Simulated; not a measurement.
# Yttrium, hcp: r²SCAN0 after r²SCAN

Aim: see what exact exchange does to the levels, and what it costs. Spin polarisation is left out. The cell comes from an earlier r²SCAN relaxation. Exact exchange is dear, so the k-mesh is coarse, and r²SCAN is run on the same mesh for comparison.

Computed with an electronic-structure code (DFT, plane waves (500 eV) with PBE-made PAW files, scalar-relativistic; functionals as named at each step, unless a step says otherwise).

### Step 1. The system as given

The structure is hexagonal, space group P6_3/mmc (No. 194). The conventional cell has a = 3.681 Å, b = 3.681 Å, c = 5.721 Å, α = 90.00°, β = 90.00°, γ = 120.00°. Around Y (site symmetry -6m2) lie 12 Y at 3.56 to 3.68 Å.

Structure file:

```
Y
1.0
     3.68085    0.00000    0.00000
    -1.84042    3.18771    0.00000
     0.00000    0.00000    5.72065
Y
2
Direct
  0.33333 0.66667 0.25000
  0.66667 0.33333 0.75000
```

### Step 2. r²SCAN, coarse mesh

The run with r²SCAN.

Contents of input.yaml:

```yaml
crystal:
  lattice:
    - [3.6808463762, 0.0, 0.0]
    - [-1.8404231881, 3.1877064692, 0.0]
    - [0.0, 0.0, 5.7206466466]
  atoms:
    - { symbol: "Y", position: [0.3333333333, 0.6666666667, 0.25] }
    - { symbol: "Y", position: [0.6666666667, 0.3333333333, 0.75] }
hamiltonian:
  xc: r2scan
  pseudopotentials:
    kind: paw
    paw:
      "Y": "pseudopotentials/Y.paw"
basis:
  ecutwfc: 500
  fft_grid_basis: typed
kpoints:
  mp_grid: { grid: [5, 5, 3], shift: [0, 0, 0] }
magnetization:
  spin_polarized: false
scf:
  occupations: { method: fermi_dirac, width: 0.1 }
```

### Step 3. r²SCAN0 on the coarse mesh

The run with r²SCAN0.

Edit input.yaml of step 2 so:

```diff
@@ -9,3 +9,3 @@
 hamiltonian:
-  xc: r2scan
+  xc: r2scan0
   pseudopotentials:
```

(Steps that only read results are left out.)

What does the calculation give? Wanted: r²SCAN: gap; r²SCAN0: gap.

As calculated:

| quantity | value |
| --- | --- |
| r²SCAN: gap | none (levels filled in part) |
| r²SCAN0: gap | none (levels filled in part) |
| r²SCAN0: SCF cycles, exchange loops | 45, 4 |
| r²SCAN0: CPU time over that of r²SCAN | 52 |

What this shows: Both r²SCAN and r²SCAN0 leave levels filled in part. r²SCAN0 cost 52 times the CPU time of r²SCAN. The exchange operator of r²SCAN0 was renewed in 4 outer loops. The total energies in the logs cannot be compared from one functional to another.

**Sources of the measured values.**

The stable form of yttrium under ordinary conditions is the hcp α phase. Its hexagonal cell is given in a reference work as a = 3.65 Å and c = 5.73 Å [3]. A measurement on yttrium foil by EXAFS at the Y K-edge gives a first-shell Y–Y distance of 3.61 ± 0.01 Å, fitted as one shell of 12 neighbours [7]. In the hcp cell these are six neighbours at the distance a and six slightly closer ones, so the fitted distance is an average over the two sets and agrees with the cell.

The energy needed to separate the crystal into atoms comes from reference works. One gives 100.49 kcal/mol at 0 K and 100.7 kcal/mol at 298.15 K [2]; the difference of about 0.2 kcal/mol reflects the larger heat content of the gas. The formation enthalpy of the atomic gas is also given as 421.3 kJ/mol [1], which matches the room-temperature value. Cohesive energies are listed as 4.37 eV/atom at 0 K, relative to neutral ground-state atoms [5], and as 100.8 kcal/mol [6]; these are the same value in different units. A static calculation leaves out the zero-point motion of the crystal, and its cohesive energy should therefore be compared with the 0 K value raised by roughly 0.02 eV/atom.

The standard entropy at 298 K is 44.4 J/(mol K) [4]. The transition from the α phase to the bcc β phase, which takes place on heating shortly below the melting point, has a compiled enthalpy of 4.99 kJ/mol [4], also given as 5.0 kJ/mol [11].

The compiled densities are 4.47 g/cm³ [10], 4.457 g/cm³ [8] and 4.478 g/cm³ [9]. The first is the usual value and agrees with the cell above; the other two are slightly off, one low and one high.

Sources

[1] a printed reference work, on standard thermodynamic data of minerals and elements
[2] a printed reference work, on thermochemical properties of yttrium and zinc compounds
[3] a printed reference work, on periodic table of element crystal structure data
[4] a printed reference work, on thermodynamic properties of rare-earth metals
[5] a printed reference work, on covalent crystals and cohesive energies of elements
[6] a printed reference work, on crystal bonding, cohesive energies and elasticity of elements
[7] "Local Environment of Sc and Y Dopant Ions in Aluminum Nitride Thin Films" (2024, doi:10.1021/acsaelm.3c01390)
[8] a printed reference work, on nodularising agents and rare earths for cast iron
[9] a printed reference work, on physical and magnetic constants of rare-earth metals
[10] a printed reference work, on physical constants of elements and simple compounds
[11] a printed reference work, on enthalpies of polymorphic transitions in elements and compounds

Run times: of two timed runs behind this (inputs of 2 atoms), the shorter took 1 s of wall time and the longer 41 s, on 4 threads (processor not recorded). The program was a development build.
